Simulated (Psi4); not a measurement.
**HO2 (hydroperoxy) at U-r2SCAN/6-311+G(d,p) (sweep point 7)**

What is the vertical doublet–quartet gap of HO2 (hydroperoxy) at U-r2SCAN/6-311+G** (sweep point 7)? 

The calculation is run with Psi4 1.11.

**Experimental background.**

Laser magnetic resonance on the gaseous radical gives the rotational constants. An early determination, taken from a reference work, has A = 20.358 ± 0.003 cm⁻¹, B = 1.1179 ± 0.0008 cm⁻¹ and C = 1.0567 ± 0.0005 cm⁻¹ [3].

Matrix-isolation spectroscopy gives the vibrational fundamentals. A reference work lists the O–H stretch at 3414 cm⁻¹, the bend at 1389 cm⁻¹ and the O–O stretch at 1101 cm⁻¹ [8]. Infrared spectra of carbon-doped solid argon at 10 K, irradiated with vacuum-ultraviolet light, show a band at 1388.5 cm⁻¹ that is assigned to HOO and labelled ν₁ [7]. Its position is that of the bend, usually numbered ν₂. The O–H stretch needs the most care in a comparison: a harmonic calculation on the free molecule should lie higher by roughly 250 cm⁻¹, mostly through anharmonicity, with a matrix shift of some 20 cm⁻¹ included.

Electron spectroscopy of the gas gives a vertical ionisation energy of 11.5 eV for the outermost valence shell [1]. Another reference work gives a first ionisation energy of 11.35 ± 0.01 eV [2]. The lower figure is what would be expected of an adiabatic threshold, so the two need not conflict.

Thermochemical compilations give the enthalpy of formation of the gas from the elements. One evaluation has 15.2 kJ/mol at 0 K and 12.3 kJ/mol at 298 K [4]. An older 298 K value of 13.8 ± 3.3 kJ/mol [6] agrees with the latter within its uncertainty, whereas another old value, 22.2 ± 8 kJ/mol [5], is too high. Zero-point motion raises the 0 K enthalpy by roughly 15 kJ/mol over a purely electronic reaction energy, because the radical holds more zero-point energy than the H₂ and O₂ from which it is formed.

Sources

[1] a printed reference work, on molecular photoionization in astrophysics and aeronomy
[2] a printed reference work, on ionisation energies of gas-phase atoms and small molecules
[3] a printed reference work, on laser magnetic resonance spectra of gaseous free radicals
[4] a printed reference work, on gas-phase enthalpies of formation of atmospheric species
[5] a printed reference work, on heats of formation of free radicals
[6] a printed reference work, on standard thermodynamic properties of minerals and gases
[7] "Laboratory experiments on the low temperature formation of carbonaceous grains in the ISM" (2017, arXiv:1710.08445)
[8] a printed reference work, on vibrational frequencies of small inorganic molecules

This is context; the session makes no direct comparison.

### 1 The structure to begin with

The species is HO2 (3 atoms), meant as a doublet with charge 0. As SMILES, `[O]O`. The coordinates come from a PBE0-D4/def2-TZVP relaxation.

Bond lengths: O1–O2 1.309 Å, O2–H3 0.975 Å. Angles: O1–O2–H3 105.8°.

### 2 A single-point energy at U-r2SCAN/6-311+G(d,p) (sweep point 7)

The input, calc.in:

```
memory 1600 MB

molecule {
  0 2
  O     -0.67113623     1.78002752    -0.16752422
  O     -0.46211363    -0.67916757    -0.32586437
  H      1.13324986    -1.10085995     0.49338859
  units bohr
  symmetry c1
}

set globals {
  reference uks
  puream true
  scf_type pk
  dft_radial_points 99
  dft_spherical_points 590
  maxiter 100
}

e_tot, wfn = energy('r2scan/6-311+G**', return_wfn=True)
```

On the command line:

```bash
$ psi4 calc.in calc.out -n 1
```

calc.out:

```text
[...]
  Running in c1 symmetry.
[...]
  Nuclear repulsion =   32.530556958490422
[...]
  Multiplicity = 2
[...]
  Nalpha       = 9
  Nbeta        = 8
[...]
    Number of basis functions: 50
[...]
   @UKS iter   1:  -150.82320058828083   -2.83183e-01   8.04094e-03 ADIIS/DIIS
[...]
   @UKS iter   9:  -150.88426692410891   -4.41793e-09   4.95809e-07 DIIS
[...]
   @S^2 Observed:                7.539564244E-01
[...]
    Orbital Energies [Eh]
    ---------------------
    Alpha Occupied:
       1A    -19.085056     2A    -19.039826     3A     -1.185182
       4A     -0.845741     5A     -0.543059     6A     -0.470442
       7A     -0.457830     8A     -0.271524     9A     -0.264222
    Alpha Virtual:
      10A      0.012530    11A      0.059428    12A      0.154424
      13A      0.160100    14A      0.178138    15A      0.209985
      16A      0.229661    17A      0.242090    18A      0.254564
      19A      0.356304    20A      0.467573    21A      0.940495
      22A      0.943901    23A      0.959016    24A      0.994567
      25A      1.016930    26A      1.048686    27A      1.254503
[...]
  @UKS Final Energy:  -150.88426692410891
   => Energetics <=
    Nuclear Repulsion Energy =             32.5305569584904219
    One-Electron Energy =                -271.7357578819833179
    Two-Electron Energy =                 105.6998793962891483
    DFT Exchange-Correlation Energy =     -17.3789453969051628
    Empirical Dispersion Energy =           0.0000000000000000
    VV10 Nonlocal Energy =                  0.0000000000000000
    Total Energy =                       -150.8842669241089141
[...]
 Multipole Moments:
 ------------------------------------------------------------------------------------
     Multipole            Electronic (a.u.)      Nuclear  (a.u.)        Total (a.u.)
 ------------------------------------------------------------------------------------
 L = 1.  Multiply by 2.5417464519 to convert [e a0] to [Debye]
 Dipole X            :         -0.1444428            0.8880226            0.7435798
 Dipole Y            :          0.2330412           -0.7976444           -0.5646032
 Dipole Z            :         -0.0000000           -0.0000000           -0.0000000
 Magnitude           :                                                    0.9336421
[...]
```

Run time: 13 s. Hardware: 1 thread of Intel Xeon at 2.70GHz, shared host; peak memory 0.8 GiB.

### 3 The quartet at the same level

The input, input.inp:

```
memory 1600 MB

molecule system {
  0 4
  O     -0.67113623     1.78002752    -0.16752422
  O     -0.46211363    -0.67916757    -0.32586437
  H      1.13324986    -1.10085995     0.49338859
  units au
  symmetry c1
}

set basis 6-311+G**
set reference uks
set puream true
set scf_type pk
set dft_radial_points 99
set dft_spherical_points 590
set maxiter 100

e, wfn = energy('r2scan', return_wfn=True)
```

On the command line:

```bash
$ psi4 -n 1 input.inp input.out
```

input.out:

```text
[...]
  Running in c1 symmetry.
[...]
  Nuclear repulsion =   32.530556958490422
[...]
  Multiplicity = 4
[...]
  Nalpha       = 10
  Nbeta        = 7
[...]
    Number of basis functions: 50
[...]
   @UKS iter   1:  -150.59391662802929   -5.38992e-02   8.85178e-03 ADIIS/DIIS
[...]
   @UKS iter  10:  -150.66548540082684   -1.12833e-08   5.59518e-07 DIIS
[...]
   @S^2 Observed:                3.761301170E+00
[...]
    Orbital Energies [Eh]
    ---------------------
    Alpha Occupied:
       1A    -19.161581     2A    -19.115410     3A     -1.260718
       4A     -0.932261     5A     -0.623770     6A     -0.552403
       7A     -0.539408     8A     -0.410792     9A     -0.346742
      10A     -0.067168
    Alpha Virtual:
      11A     -0.016243    12A      0.100682    13A      0.116192
      14A      0.125711    15A      0.161397    16A      0.178435
      17A      0.202412    18A      0.222290    19A      0.321237
      20A      0.419015    21A      0.874377    22A      0.892479
      23A      0.908558    24A      0.916014    25A      0.971121
[...]
  @UKS Final Energy:  -150.66548540082684
   => Energetics <=
    Nuclear Repulsion Energy =             32.5305569584904219
    One-Electron Energy =                -270.5046281767720870
    Two-Electron Energy =                 104.6473274268155933
    DFT Exchange-Correlation Energy =     -17.3387416093607563
    Empirical Dispersion Energy =           0.0000000000000000
    VV10 Nonlocal Energy =                  0.0000000000000000
    Total Energy =                       -150.6654854008268387
[...]
 Multipole Moments:
 ------------------------------------------------------------------------------------
     Multipole            Electronic (a.u.)      Nuclear  (a.u.)        Total (a.u.)
 ------------------------------------------------------------------------------------
 L = 1.  Multiply by 2.5417464519 to convert [e a0] to [Debye]
 Dipole X            :         -0.9284215            0.8880226           -0.0403990
 Dipole Y            :          1.2881877           -0.7976444            0.4905433
 Dipole Z            :         -0.0000000           -0.0000000           -0.0000000
 Magnitude           :                                                    0.4922040
[...]
```

Wall time 15 s (1 thread of Intel Xeon at 2.70GHz, shared host); peak memory 0.8 GiB.

### 4 Outcome

At U-r2SCAN/6-311+G** (sweep point 7):

| quantity | value |
| --- | --- |
| doublet: total energy | -150.88427 Eh |
| doublet: dipole moment | 2.37 D |
| doublet: HOMO energy (highest over α and β) | -6.63 eV |
| doublet: LUMO energy (lowest over α and β) | -4.28 eV |
| doublet: ⟨S²⟩ | 0.754 |
| quartet: total energy | -150.66549 Eh |
| quartet: dipole moment | 1.25 D |
| quartet: HOMO energy (highest over α and β) | -1.83 eV |
| quartet: ⟨S²⟩ | 3.761 |
| vertical energy of the quartet above the doublet | 5.953 eV |

**Reading.** At this shape the quartet lies 5.95 eV (137 kcal/mol) above the doublet.
